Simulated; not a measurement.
**A workflow on C2H2O (ethenone)**

Wanted: a point of an energy scan (MP2/def2-SVP), then a point of an energy scan (MP2/def2-SVP), then a point of an energy scan (MP2/def2-SVP), then a point of an energy scan (MP2/def2-SVP), then a point of an energy scan (UMP2/def2-SVP) of C2H2O (ethenone). 

The results are computed with an electronic-structure code.

8 further runs of the same task are left out: 7 for a known fault of the program, 1 that didn't finish.

**What is known from experiment.**

Microwave spectroscopy of gaseous ketene gives, as compiled rm(ρ) parameters, C=C = 1.3140 ± 0.0062 Å, C=O = 1.1600 ± 0.0058 Å, C–H = 1.0740 ± 0.0019 Å and an H–C–H angle of 121.58 ± 0.29° [1]. The corresponding substitution (rs) values are C–H = 1.0825 ± 0.0015 Å and H–C–H = 122.56 ± 0.01° [1]. The two sets differ by 0.0085 Å and 0.98°, more than their quoted uncertainties, because the two conventions treat zero-point vibration differently. The compiled gas-phase dipole moment is 1.42 D [2], also given as 1.422 D [3].

In an argon matrix at 4 K, infrared spectra of the products of 2-cyclopentenone pyrolysis at 1300 K show the ν₂ band, the antisymmetric C=C=O stretch, at 2142 cm⁻¹, close to the band of carbon monoxide, and a weaker ketene band at 1380 cm⁻¹ [7]; the position of the latter suits the CH₂ scissoring mode. For CH₂C¹⁸O, formed in a co-deposited C₂H₂ + ¹⁸O₂ + H ice at 10 K, reflection–absorption infrared spectroscopy places ν₂ at 2106 cm⁻¹ [6]. The difference of 36 cm⁻¹ combines the isotopic redshift with the change of surroundings, so it is not a pure isotope shift. These are anharmonic fundamentals; a harmonic calculation should place ν₂ higher by a few tens of cm⁻¹.

The compiled enthalpy of combustion of the gas to CO₂ and liquid water is −1025.4 kJ/mol [4], with the same figure given for 298.15 K [5]. Combined with the standard formation enthalpies of the products, it implies a formation enthalpy of roughly −47 kJ/mol for gaseous ketene. The compiled formation enthalpies are more negative: −14.6 kcal/mol at 298.15 K [8], equivalent to the −61.1 kJ/mol given at 298 K [9], and −57.99 kJ/mol at 0 K [9]. These are old values, too negative by roughly 13 kJ/mol against modern evaluations, and are unsuitable as benchmarks.

Sources

[1] a printed reference work, on structures of free polyatomic molecules
[2] a printed reference work, on gas-phase electric dipole moments of small molecules
[3] a printed reference work, on electric dipole moments of small molecules
[4] a printed reference work, on combustion and vaporisation enthalpies of simple compounds
[5] a printed reference work, on standard thermochemical data of inorganic and organic substances
[6] "Formation of complex molecules in translucent clouds: Acetaldehyde, vinyl alcohol, ketene, and ethanol via nonenergetic processing of C2H2 ice" (2020, arXiv:2002.06971)
[7] "Thermal Decomposition of 2-Cyclopentenone" (2024, doi:10.1021/acs.jpca.4c05532)
[8] a printed reference work, on thermochemical properties of small carbon compounds
[9] a printed reference work, on gas-phase heats of formation of small molecules

This is context; the session makes no direct comparison.

**1. The molecule**

The species is C2H2O (5 atoms), meant as a singlet with charge 0. As SMILES, `C=C=O`. The coordinates come from a PBE0-D4/def2-TZVP relaxation.

Bond lengths: C1–C2 1.307 Å, C2–O3 1.156 Å, C1–H4 1.080 Å, C1–H5 1.080 Å. Angles: C1–C2–O3 180.0°, C2–C1–H4 119.5°, C2–C1–H5 119.5°, H4–C1–H5 121.1°.

**2. A point of an energy scan at MP2/def2-SVP (held atoms (5, 1), held distance 0.9718 angstrom) (run 1)**

File job.yaml:

```yaml
crystal:
  periodic: [false, false, false]
  atoms:
    - symbol: C
      position_ang: [-0.361800, 0.279000, -0.270700]
    - symbol: C
      position_ang: [0.535300, -0.429800, 0.362500]
    - symbol: O
      position_ang: [1.329000, -1.057000, 0.922700]
    - symbol: H
      position_ang: [-1.204100, -0.217300, -0.729100]
    - symbol: H
      position_ang: [-0.248500, 1.351400, -0.326800]
basis:
  gaussian:
    orbitals: def2-SVP
correlation:
  method: mp2
relax:
  max_steps: 60
  constraints: [{distance: [4, 0], at: 0.9718}]
```

On the command line:

```bash
$ dft run job.yaml --threads 1 --pin off --max-ram 2610MiB --events-out events.jsonl --progress --plain --runs-dir runs
```

What it wrote (excerpt; [...] marks lines left out):

```text
Warning: RAYON_NUM_THREADS=1 ignored (pool sized by the plan → 1); use --threads N
[...]
Functional definition: HF
  name "HF"
[...]
577 factors; integrals over basis functions are off by at most 3.3e-4 eV
[...]
mean field -4125.16198891 eV, -151.5969069572 hartree, gradient 7.9e-6 eV, S^2 0.000000; 0 other end points of the search recorded, 0 dependent functions left out
3 core orbitals not correlated: weight in the atoms' cores, before any rotation towards them, 1.000 or more for the frozen orbitals, at most 0.000 for the correlated occupied ones
reference -4125.16198891 eV, -151.5969069572 hartree; 8, 8 occupied and 41, 41 virtual orbitals, 577 factors
second order -11.86201556 eV of doubles, -0.00000000 eV of singles
[...]
relax step   1: F+E_penalty+E_count = -4137.02400447 eV  Δ(F+E_penalty+E_count) = +0.000e0 eV  max|allowed force component| = 1.427e0 eV/Å  Δτ_max = 0.0000 Å  (49 SCF iters, accepted)
[...]
relax step   4: F+E_penalty+E_count = -4137.05127740 eV  Δ(F+E_penalty+E_count) = -1.094e-3 eV  max|allowed force component| = 3.713e-2 eV/Å  Δτ_max = 0.0075 Å  (34 SCF iters, accepted)
[...]
relax step   5: F+E_penalty+E_count = -4137.05132463 eV  Δ(F+E_penalty+E_count) = -4.723e-5 eV  max|allowed force component| = 2.087e-3 eV/Å  Δτ_max = 0.0022 Å  (34 SCF iters, accepted)
  distance H 4 - C 0 held at 0.971800 Å   reaction = -6.0795e0 eV/Å
[...]
577 factors; integrals over basis functions are off by at most 3.4e-4 eV
mean field -4125.15841604 eV, -151.5967756567 hartree, gradient 9.8e-6 eV, S^2 0.000000; 1 other end points of the search recorded, 0 dependent functions left out
3 core orbitals not correlated: weight in the atoms' cores, before any rotation towards them, 1.000 or more for the frozen orbitals, at most 0.000 for the correlated occupied ones
reference -4125.15841604 eV, -151.5967756567 hartree; 8, 8 occupied and 41, 41 virtual orbitals, 577 factors
second order -11.89290859 eV of doubles, -0.00000000 eV of singles
[...]
Total energy: -4137.05132463 eV, -152.0338319861 hartree
Atom 0 at    -0.360449     0.319712    -0.274607 Å, force    -0.619876    -6.038659     0.327222 eV/Å
Atom 1 at     0.540693    -0.413056     0.363847 Å, force    -0.000300     0.001881    -0.000433 eV/Å
Atom 2 at     1.332049    -1.065969     0.925620 Å, force    -0.000417    -0.002087     0.000018 eV/Å
Atom 3 at    -1.201282    -0.199401    -0.729486 Å, force     0.000955    -0.000418     0.000668 eV/Å
Atom 4 at    -0.261112     1.285013    -0.326774 Å, force     0.619639     6.039283    -0.327475 eV/Å
Dipole moment:    -0.148309     0.108156    -0.103634 e Å
Checks for a lower state left out: cluster_reference
```

Wall time 4.2 s (1 thread of AMD EPYC 7R43 (Zen 3), shared host); peak memory 0.12 GiB.

**3. A point of an energy scan at MP2/def2-SVP (held atoms (5, 1), held distance 1.0798 angstrom) (run 2)**

File molecule.yaml:

```yaml
crystal:
  periodic: [false, false, false]
  atoms:
    - {symbol: C, position_ang: [-0.360449, 0.319712, -0.274607]}
    - {symbol: C, position_ang: [0.540693, -0.413056, 0.363847]}
    - {symbol: O, position_ang: [1.332049, -1.065969, 0.925620]}
    - {symbol: H, position_ang: [-1.201282, -0.199401, -0.729486]}
    - {symbol: H, position_ang: [-0.261112, 1.285013, -0.326774]}
basis:
  gaussian:
    orbitals: def2-SVP
correlation:
  method: mp2
relax:
  max_steps: 60
  constraints: [{distance: [4, 0], at: 1.0798}]
```

On the command line:

```bash
$ dft run molecule.yaml --threads 1 --pin off --max-ram 2610MiB --events-out events.jsonl --progress --plain --runs-dir runs
```

What it wrote (excerpt; [...] marks lines left out):

```text
Warning: RAYON_NUM_THREADS=1 ignored (pool sized by the plan → 1); use --threads N
[...]
Functional definition: HF
  name "HF"
[...]
575 factors; integrals over basis functions are off by at most 3.5e-4 eV
[...]
mean field -4125.43310424 eV, -151.6068702619 hartree, gradient 8.0e-6 eV, S^2 0.000000; 0 other end points of the search recorded, 0 dependent functions left out
3 core orbitals not correlated: weight in the atoms' cores, before any rotation towards them, 1.000 or more for the frozen orbitals, at most 0.000 for the correlated occupied ones
reference -4125.43310424 eV, -151.6068702619 hartree; 8, 8 occupied and 41, 41 virtual orbitals, 575 factors
second order -11.88652880 eV of doubles, -0.00000000 eV of singles
[...]
relax step   1: F+E_penalty+E_count = -4137.31963304 eV  Δ(F+E_penalty+E_count) = +0.000e0 eV  max|allowed force component| = 1.201e0 eV/Å  Δτ_max = 0.0000 Å  (47 SCF iters, accepted)
[...]
3 core orbitals not correlated: weight in the atoms' cores, before any rotation towards them, 1.000 or more for the frozen orbitals, at most 0.000 for the correlated occupied ones
reference -4125.43668308 eV, -151.6070017817 hartree; 8, 8 occupied and 41, 41 virtual orbitals, 575 factors
second order -11.92852761 eV of doubles, -0.00000000 eV of singles
[...]
Total energy: -4137.36521069 eV, -152.0453670860 hartree
Atom 0 at    -0.368307     0.287164    -0.275614 Å, force    -0.035374    -0.298649     0.013253 eV/Å
Atom 1 at     0.540644    -0.432513     0.366082 Å, force    -0.000052    -0.000256    -0.000007 eV/Å
Atom 2 at     1.343003    -1.068656     0.932630 Å, force     0.001744    -0.001088     0.001206 eV/Å
Atom 3 at    -1.214379    -0.218934    -0.735213 Å, force     0.001168     0.001183     0.000593 eV/Å
Atom 4 at    -0.251062     1.359238    -0.329284 Å, force     0.032513     0.298811    -0.015045 eV/Å
Dipole moment:    -0.152508     0.120029    -0.107591 e Å
Checks for a lower state left out: cluster_reference
```

Run time: 4.2 s. Hardware: 1 thread of AMD EPYC 7R43 (Zen 3), shared host; peak memory 0.12 GiB.

**4. A point of an energy scan at MP2/def2-SVP (held atoms (5, 1), held distance 1.2418 angstrom) (run 3)**

File molecule.yaml:

```yaml
crystal:
  periodic: [false, false, false]
  atoms:
    - {symbol: C, position_ang: [-0.368307, 0.287164, -0.275614]}
    - {symbol: C, position_ang: [0.540644, -0.432513, 0.366082]}
    - {symbol: O, position_ang: [1.343003, -1.068656, 0.932630]}
    - {symbol: H, position_ang: [-1.214379, -0.218934, -0.735213]}
    - {symbol: H, position_ang: [-0.251062, 1.359238, -0.329284]}
basis:
  gaussian: {orbitals: def2-SVP}
relax: {max_steps: 60, constraints: [{distance: [4, 0], at: 1.2418}]}
magnetization: {spin_polarized: false}
correlation: {method: mp2}
```

On the command line:

```bash
$ dft run molecule.yaml --threads 1 --pin off --max-ram 2610MiB --events-out events.jsonl --progress --plain --runs-dir runs
```

What it wrote (excerpt; [...] marks lines left out):

```text
Warning: RAYON_NUM_THREADS=1 ignored (pool sized by the plan → 1); use --threads N
[...]
Functional definition: HF
  name "HF"
[...]
578 factors; integrals over basis functions are off by at most 3.1e-4 eV
[...]
mean field -4125.01325111 eV, -151.5914409439 hartree, gradient 8.3e-6 eV, S^2 0.000000; 0 other end points of the search recorded, 0 dependent functions left out
3 core orbitals not correlated: weight in the atoms' cores, before any rotation towards them, 1.000 or more for the frozen orbitals, at most 0.000 for the correlated occupied ones
reference -4125.01325111 eV, -151.5914409439 hartree; 8, 8 occupied and 41, 41 virtual orbitals, 578 factors
second order -11.92636407 eV of doubles, -0.00000000 eV of singles
[...]
relax step   1: F+E_penalty+E_count = -4136.93961518 eV  Δ(F+E_penalty+E_count) = +0.000e0 eV  max|allowed force component| = 1.630e0 eV/Å  Δτ_max = 0.0000 Å  (49 SCF iters, accepted)
[...]
3 core orbitals not correlated: weight in the atoms' cores, before any rotation towards them, 1.000 or more for the frozen orbitals, at most 0.000 for the correlated occupied ones
reference -4125.04590714 eV, -151.5926410307 hartree; 8, 8 occupied and 41, 41 virtual orbitals, 578 factors
second order -11.98472630 eV of doubles, -0.00000000 eV of singles
[...]
Total energy: -4137.03063343 eV, -152.0330715985 hartree
Atom 0 at    -0.381688     0.235077    -0.277306 Å, force     0.446015     3.744617    -0.167646 eV/Å
Atom 1 at     0.539890    -0.461073     0.369091 Å, force    -0.000268    -0.001662    -0.000929 eV/Å
Atom 2 at     1.360280    -1.068485     0.943048 Å, force     0.006665    -0.002308     0.005104 eV/Å
Atom 3 at    -1.236418    -0.245917    -0.745793 Å, force     0.002516     0.005126     0.001516 eV/Å
Atom 4 at    -0.232165     1.466697    -0.330439 Å, force    -0.454929    -3.745772     0.161955 eV/Å
Dipole moment:    -0.159479     0.132563    -0.113614 e Å
Checks for a lower state left out: cluster_reference
```

Wall time 4.5 s (1 thread of AMD EPYC 7R43 (Zen 3), shared host); peak memory 0.12 GiB.

**5. A point of an energy scan at MP2/def2-SVP (held atoms (5, 1), held distance 1.4038 angstrom) (run 4)**

File job.yaml:

```yaml
crystal:
  periodic: [false, false, false]
  atoms:
    - {symbol: C, position_ang: [-0.381688, 0.235077, -0.277306]}
    - {symbol: C, position_ang: [0.539890, -0.461073, 0.369091]}
    - {symbol: O, position_ang: [1.360280, -1.068485, 0.943048]}
    - {symbol: H, position_ang: [-1.236418, -0.245917, -0.745793]}
    - {symbol: H, position_ang: [-0.232165, 1.466697, -0.330439]}
basis:
  gaussian:
    orbitals: def2-SVP
correlation:
  method: mp2
relax:
  max_steps: 60
  constraints: [{distance: [4, 0], at: 1.4038}]
```

On the command line:

```bash
$ dft run job.yaml --threads 1 --pin off --max-ram 2610MiB --events-out events.jsonl --progress --plain --runs-dir runs
```

What it wrote (excerpt; [...] marks lines left out):

```text
Warning: RAYON_NUM_THREADS=1 ignored (pool sized by the plan → 1); use --threads N
[...]
Functional definition: HF
  name "HF"
[...]
577 factors; integrals over basis functions are off by at most 3.6e-4 eV
[...]
mean field -4124.21487934 eV, -151.5621013225 hartree, gradient 8.2e-7 eV, S^2 0.000000; 0 other end points of the search recorded, 0 dependent functions left out
3 core orbitals not correlated: weight in the atoms' cores, before any rotation towards them, 1.000 or more for the frozen orbitals, at most 0.000 for the correlated occupied ones
reference -4124.21487934 eV, -151.5621013225 hartree; 8, 8 occupied and 41, 41 virtual orbitals, 577 factors
second order -11.99257120 eV of doubles, -0.00000000 eV of singles
[...]
relax step   1: F+E_penalty+E_count = -4136.20745054 eV  Δ(F+E_penalty+E_count) = +0.000e0 eV  max|allowed force component| = 1.421e0 eV/Å  Δτ_max = 0.0000 Å  (53 SCF iters, accepted)
[...]
3 core orbitals not correlated: weight in the atoms' cores, before any rotation towards them, 1.000 or more for the frozen orbitals, at most 0.000 for the correlated occupied ones
reference -4124.23710668 eV, -151.5629181622 hartree; 8, 8 occupied and 41, 41 virtual orbitals, 577 factors
second order -12.04895605 eV of doubles, -0.00000000 eV of singles
[...]
Total energy: -4136.28606273 eV, -152.0057091300 hartree
Atom 0 at    -0.396747     0.178616    -0.280420 Å, force     0.687879     5.075080    -0.172286 eV/Å
Atom 1 at     0.538636    -0.489068     0.371455 Å, force    -0.003200     0.001673    -0.001941 eV/Å
Atom 2 at     1.378690    -1.062674     0.953856 Å, force     0.002212    -0.000042     0.001214 eV/Å
Atom 3 at    -1.262046    -0.269522    -0.758451 Å, force    -0.000866     0.000491    -0.000666 eV/Å
Atom 4 at    -0.208634     1.568947    -0.327839 Å, force    -0.686025    -5.077202     0.173679 eV/Å
Dipole moment:    -0.168289     0.138677    -0.119403 e Å
Checks for a lower state left out: cluster_reference
```

It took 5.1 s on 1 thread of AMD EPYC 7R43 (Zen 3), shared host; peak memory 0.12 GiB.

**6. A point of an energy scan at UMP2/def2-SVP (held atoms (5, 1), held distance 1.6197 angstrom) (run 5)**

File job.yaml:

```yaml
crystal:
  periodic: [false, false, false]
  atoms:
    - {symbol: C, position_ang: [-0.396747, 0.178616, -0.280420]}
    - {symbol: C, position_ang: [0.538636, -0.489068, 0.371455]}
    - {symbol: O, position_ang: [1.378690, -1.062674, 0.953856]}
    - {symbol: H, position_ang: [-1.262046, -0.269522, -0.758451]}
    - {symbol: H, position_ang: [-0.208634, 1.568947, -0.327839]}
basis:
  gaussian: {orbitals: def2-SVP}
magnetization: {spin_polarized: true}
relax: {max_steps: 60, constraints: [{distance: [4, 0], at: 1.6197}]}
correlation: {method: mp2}
```

On the command line:

```bash
$ dft run job.yaml --threads 1 --pin off --max-ram 2610MiB --events-out events.jsonl --progress --plain --runs-dir runs
```

What it wrote (excerpt; [...] marks lines left out):

```text
Warning: RAYON_NUM_THREADS=1 ignored (pool sized by the plan → 1); use --threads N
[...]
Functional definition: HF
  name "HF"
[...]
576 factors; integrals over basis functions are off by at most 3.0e-4 eV
[...]
mean field -4122.95409598 eV, -151.5157683888 hartree, gradient 8.7e-7 eV, S^2 0.000000; 2 other end points of the search recorded, 0 dependent functions left out
3 core orbitals not correlated: weight in the atoms' cores, before any rotation towards them, 1.000 or more for the frozen orbitals, at most 0.000 for the correlated occupied ones
reference -4122.95409598 eV, -151.5157683888 hartree; 8, 8 occupied and 41, 41 virtual orbitals, 576 factors
second order -12.08205484 eV of doubles, -0.00000000 eV of singles
[...]
relax step   1: F+E_penalty+E_count = -4135.03615083 eV  Δ(F+E_penalty+E_count) = +0.000e0 eV  max|allowed force component| = 1.674e0 eV/Å  Δτ_max = 0.0000 Å  (112 SCF iters, accepted)
[...]
3 core orbitals not correlated: weight in the atoms' cores, before any rotation towards them, 1.000 or more for the frozen orbitals, at most 0.000 for the correlated occupied ones
reference -4123.00179302 eV, -151.5175212227 hartree; 8, 8 occupied and 41, 41 virtual orbitals, 576 factors
second order -12.15041267 eV of doubles, -0.00000000 eV of singles
[...]
Total energy: -4135.15220570 eV, -151.9640406525 hartree
Atom 0 at    -0.420004     0.099358    -0.285192 Å, force     0.801573     5.108953    -0.107296 eV/Å
Atom 1 at     0.535715    -0.522564     0.373701 Å, force     0.005986    -0.008688     0.003626 eV/Å
Atom 2 at     1.402011    -1.047946     0.966314 Å, force    -0.000271     0.004748    -0.000090 eV/Å
Atom 3 at    -1.298160    -0.301782    -0.776965 Å, force    -0.003285     0.009533    -0.002954 eV/Å
Atom 4 at    -0.169664     1.699233    -0.319258 Å, force    -0.804003    -5.114545     0.106714 eV/Å
Dipole moment:    -0.182129     0.138355    -0.127964 e Å
Checks for a lower state left out: cluster_reference
```

Wall time 9 s (1 thread of AMD EPYC 7R43 (Zen 3), shared host); peak memory 0.13 GiB.

**7. Outcome**

```
                                                         quantity          value
                                run 1, MP2/def2-SVP: total energy  -152.03383 Eh
          run 1, MP2/def2-SVP: dipole moment (correlated density)         1.01 D
 run 1, MP2/def2-SVP: correlation energy (3 core orbitals frozen)     -437.1 mEh
                                run 2, MP2/def2-SVP: total energy  -152.04537 Eh
          run 2, MP2/def2-SVP: dipole moment (correlated density)         1.07 D
 run 2, MP2/def2-SVP: correlation energy (3 core orbitals frozen)     -438.4 mEh
                                run 3, MP2/def2-SVP: total energy  -152.03307 Eh
          run 3, MP2/def2-SVP: dipole moment (correlated density)         1.14 D
 run 3, MP2/def2-SVP: correlation energy (3 core orbitals frozen)     -440.4 mEh
                                run 4, MP2/def2-SVP: total energy  -152.00571 Eh
          run 4, MP2/def2-SVP: dipole moment (correlated density)         1.19 D
 run 4, MP2/def2-SVP: correlation energy (3 core orbitals frozen)     -442.8 mEh
                               run 5, UMP2/def2-SVP: total energy  -151.96404 Eh
         run 5, UMP2/def2-SVP: dipole moment (correlated density)         1.26 D
run 5, UMP2/def2-SVP: correlation energy (3 core orbitals frozen)     -446.5 mEh
```

Mulliken charges (run 1, MP2/def2-SVP) run from -0.28 on C1 to +0.20 on C2. Mulliken charges (run 2, MP2/def2-SVP) run from -0.33 on C1 to +0.21 on C2. Mulliken charges (run 4, MP2/def2-SVP) run from -0.40 on C1 to +0.23 on C2; they depend strongly on the basis.
